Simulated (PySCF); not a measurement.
# HNO2 (nitrous acid): PBE0/STO-3G

Aim: the energy change on altering one bond length of HNO2 (nitrous acid) at PBE0/STO-3G, from 2 runs. The job is set up through a Python script.

The results are computed with PySCF 2.14.0.

11 further runs of the same task are left out: 11 set aside as unsound or not needed.

**What is known from experiment.**

Nitrous acid has planar trans and cis conformers, which need separate calculations. For the ideal gas at 0 K, a reference work gives formation enthalpies from the elements of $-17.37 \pm 0.32$ kcal/mol (trans) and $-16.85 \pm 0.32$ kcal/mol (cis) [1]. Another compilation gives $-78.66$ and $-76.57$ kJ/mol, respectively, for the gas [2]; these fit room temperature rather than 0 K, since the thermal shift makes the formation enthalpy more negative by roughly 6 kJ/mol. Both place trans lower, by $0.52$ kcal/mol [1] and $2.09$ kJ/mol [2]. Zero-point energy makes the 0 K formation enthalpies less negative than static reaction energies, by roughly 5 kcal/mol. The total dipole moment of the gas-phase cis conformer is compiled as $1.423$ D [4].

Infrared spectra were taken at 11 K in solid argon, on material sublimed from electron-irradiated ice and redeposited with the argon; both conformers were identified by comparison with literature band positions [3]. The trans lines include the O–H stretch at $3568.4$ cm$^{-1}$, the N=O stretch at $1688.1$ cm$^{-1}$ and, as the lower member of a close pair, the N–O–H bend at $1263.8$ cm$^{-1}$ [3]. For cis, the N=O stretch lies at $1632.8$ cm$^{-1}$ and the N–O stretch at $850.2$ cm$^{-1}$ [3]. These are anharmonic fundamentals of a molecule held in a matrix. A harmonic calculation should place the O–H stretch higher, by roughly 200 cm$^{-1}$, mostly through anharmonicity, with a smaller contribution from the lowering of this mode by argon.

Sources

[1] a printed reference work, on enthalpies of formation of small gas molecules
[2] a printed reference work, on thermochemical data and chemical exergy of inorganic compounds
[3] "VIZSLA -- Versatile Ice Zigzag Sublimation Setup for Laboratory Astrochemistry" (2021, arXiv:2107.00445)
[4] a printed reference work, on electric dipole moments of small molecules

The runs below aren't set against these values.

### Step 1. Starting point

The species is HNO2 (4 atoms), meant as a singlet with charge 0. As SMILES, `O=NO`. The coordinates come from a GFN2-xTB relaxation.

Bond lengths: O1–N2 1.181 Å, N2–O3 1.392 Å, O3–H4 0.968 Å. Angles: O1–N2–O3 113.7°, N2–O3–H4 106.9°.

### Step 2. The energy at PBE0/STO-3G

geometry.xyz

```xyz
4
HNO2
O      0.424700     0.045690     1.471310
N      0.319310    -0.411420     0.387280
O     -0.357270     0.415910    -0.505360
H     -0.386730    -0.050180    -1.353230
```

job.py

```python
from pyscf import gto, dft

system = gto.M(
    atom='geometry.xyz',
    max_memory=1860,
    spin=0,
    charge=0,
    verbose=4,
    basis='sto-3g',
)

calc0 = dft.RKS(system)
calc0.xc = 'pbe0'
calc0.grids.level = 5
calc0.conv_tol = 1e-10
calc0.kernel()
if not calc0.converged:
    calc0 = calc0.newton().run(calc0.mo_coeff, calc0.mo_occ)

e_final = calc0.e_tot
print(f'total energy: {e_final:.8f} hartree')
```

On the command line:

```console
OMP_NUM_THREADS=1 python job.py
```

The program printed:

```text
PySCF version 2.14.0

[INPUT] num. atoms = 4
[INPUT] num. electrons = 24
[INPUT] charge = 0
[INPUT] spin (= nelec alpha-beta = 2S) = 0
[INPUT] symmetry False subgroup None
[INPUT] Mole.unit = angstrom
[INPUT] Symbol           X                Y                Z      unit          X                Y                Z       unit  Magmom
[INPUT]  1 O      0.424700000000   0.045690000000   1.471310000000 AA    0.802566685103   0.086341586631   2.780372944334 Bohr   0.0
[INPUT]  2 N      0.319310000000  -0.411420000000   0.387280000000 AA    0.603408448835  -0.777471122169   0.731853133522 Bohr   0.0
[INPUT]  3 O     -0.357270000000   0.415910000000  -0.505360000000 AA   -0.675142452523   0.785955992468  -0.954991994310 Bohr   0.0
[INPUT]  4 H     -0.386730000000  -0.050180000000  -1.353230000000 AA   -0.730813784153  -0.094826456931  -2.557234083545 Bohr   0.0

nuclear repulsion = 69.8154170979386
number of shells = 10
number of NR pGTOs = 48
number of NR cGTOs = 16
basis = sto-3g
ecp = {}

******** <class 'pyscf.dft.rks.RKS'> ********
method = RKS
initial guess = minao
damping factor = 0
level_shift factor = 0
DIIS = <class 'pyscf.scf.diis.CDIIS'>
diis_start_cycle = 1
diis_space = 8
diis_damp = 0
SCF conv_tol = 1e-10
SCF conv_tol_grad = None
SCF max_cycles = 50
direct_scf = True
direct_scf_tol = 1e-13
XC library pyscf.dft.libxc version 7.0.0
    S. Lehtola, C. Steigemann, M. J.T. Oliveira, and M. A.L. Marques.,  SoftwareX 7, 1–5 (2018)
XC functionals = pbe0
radial grids:
    Treutler-Ahlrichs [JCP 102, 346 (1995); DOI:10.1063/1.469408] (M4) radial grids

becke partition: Becke, JCP 88, 2547 (1988); DOI:10.1063/1.454033
pruning grids: <function nwchem_prune>
grids dens level: 5
symmetrized grids: False
atomic radii adjust function: <function treutler_atomic_radii_adjust>
small_rho_cutoff = 0
Set gradient conv threshold to 1e-05
Initial guess from minao.
tot grids = 151616
init E= -203.222413752108
  HOMO = -0.23007307045489  LUMO = -0.0547467807472123  gap/eV = 4.77087
cycle= 1 E= -202.568688109385  delta_E= 0.654  |g|= 0.666  |ddm|= 2.97
  HOMO = -0.0771064862622661  LUMO = 0.0673460401892064  gap/eV = 3.93075
cycle= 2 E= -202.379730912921  delta_E= 0.189  |g|= 1.08  |ddm|= 1.78
  HOMO = -0.145644197184656  LUMO = 0.0489343207601496  gap/eV = 5.29475
cycle= 3 E= -202.675108121431  delta_E= -0.295  |g|= 0.273  |ddm|= 1.22
  HOMO = -0.14373830184963  LUMO = 0.0582670434597854  gap/eV = 5.49685
cycle= 4 E= -202.697815162488  delta_E= -0.0227  |g|= 0.0465  |ddm|= 0.412
  HOMO = -0.151048924749254  LUMO = 0.051822137189779  gap/eV = 5.52040
cycle= 5 E= -202.698558354937  delta_E= -0.000743  |g|= 0.00272  |ddm|= 0.0693
  HOMO = -0.150397808039984  LUMO = 0.0529421790701108  gap/eV = 5.53316
cycle= 6 E= -202.698561193173  delta_E= -2.84e-06  |g|= 0.000387  |ddm|= 0.00436
  HOMO = -0.150446941091649  LUMO = 0.0528989574942462  gap/eV = 5.53332
cycle= 7 E= -202.698561240378  delta_E= -4.72e-08  |g|= 6.34e-05  |ddm|= 0.000577
  HOMO = -0.15044802950636  LUMO = 0.0528941273340517  gap/eV = 5.53322
cycle= 8 E= -202.698561241717  delta_E= -1.34e-09  |g|= 7.18e-06  |ddm|= 0.000113
  HOMO = -0.150448550982585  LUMO = 0.0528935982852171  gap/eV = 5.53322
cycle= 9 E= -202.698561241735  delta_E= -1.79e-11  |g|= 3.24e-07  |ddm|= 1.17e-05
  HOMO = -0.150448549328781  LUMO = 0.0528935552960011  gap/eV = 5.53322
Extra cycle  E= -202.698561241735  delta_E= 1.14e-13  |g|= 4.43e-07  |ddm|= 8.66e-07
converged SCF energy = -202.698561241735
total energy: -202.69856124 hartree
```

Run time: 2.3 s. Hardware: 1 thread of Arm Neoverse V1, shared host; peak memory 0.18 GiB.

### Step 3. The distorted shape, same level

run.py

```python
from pyscf import gto, dft

mol = gto.M(
    atom='''
O      0.830404     0.526755     3.581536
N      0.631246    -0.337057     1.533016
O     -0.647305     1.226370    -0.153829
H     -0.730814    -0.094826    -2.557234
''',
    max_memory=1860,
    verbose=3,
    unit='bohr',
    basis='sto-3g',
)

myscf = dft.RKS(mol, xc='pbe0')
myscf.grids.level = 5
myscf.conv_tol = 1e-10
myscf.kernel()
if not myscf.converged:
    myscf = myscf.newton().run(myscf.mo_coeff, myscf.mo_occ)

etot = myscf.e_tot
print('Final energy', etot)
```

On the command line:

```console
OMP_NUM_THREADS=1 python run.py
```

The program printed:

```text
converged SCF energy = -202.620771757341
Final energy -202.62077175734066
```

It took 2.4 s on 1 thread of Arm Neoverse V1, shared host; peak memory 0.18 GiB.

### Step 4. Outcome

Level: PBE0/STO-3G.

```
                                                         quantity          value
                                        first shape: total energy  -202.69856 Eh
                                       first shape: dipole moment         1.85 D
                                         first shape: HOMO energy       -4.09 eV
                                         first shape: LUMO energy        1.44 eV
                                       first shape: HOMO–LUMO gap        5.53 eV
                                    distorted shape: total energy  -202.62077 Eh
                                   distorted shape: dipole moment         1.77 D
                                     distorted shape: HOMO energy       -4.01 eV
                                     distorted shape: LUMO energy        1.25 eV
                                   distorted shape: HOMO–LUMO gap        5.27 eV
energy change with the O3–H4 bond stretched from 0.968 to 1.452 Å       2.117 eV
```

In words: With the O3–H4 bond stretched from 0.968 to 1.452 Å the energy rises by 2.12 eV (204 kJ/mol). The first shape isn't relaxed at this level, so the change isn't measured from a minimum. The minimal basis adds a large error of its own. Mulliken charges (distorted shape) run from -0.10 on O1 to +0.14 on H4; they depend strongly on the basis.
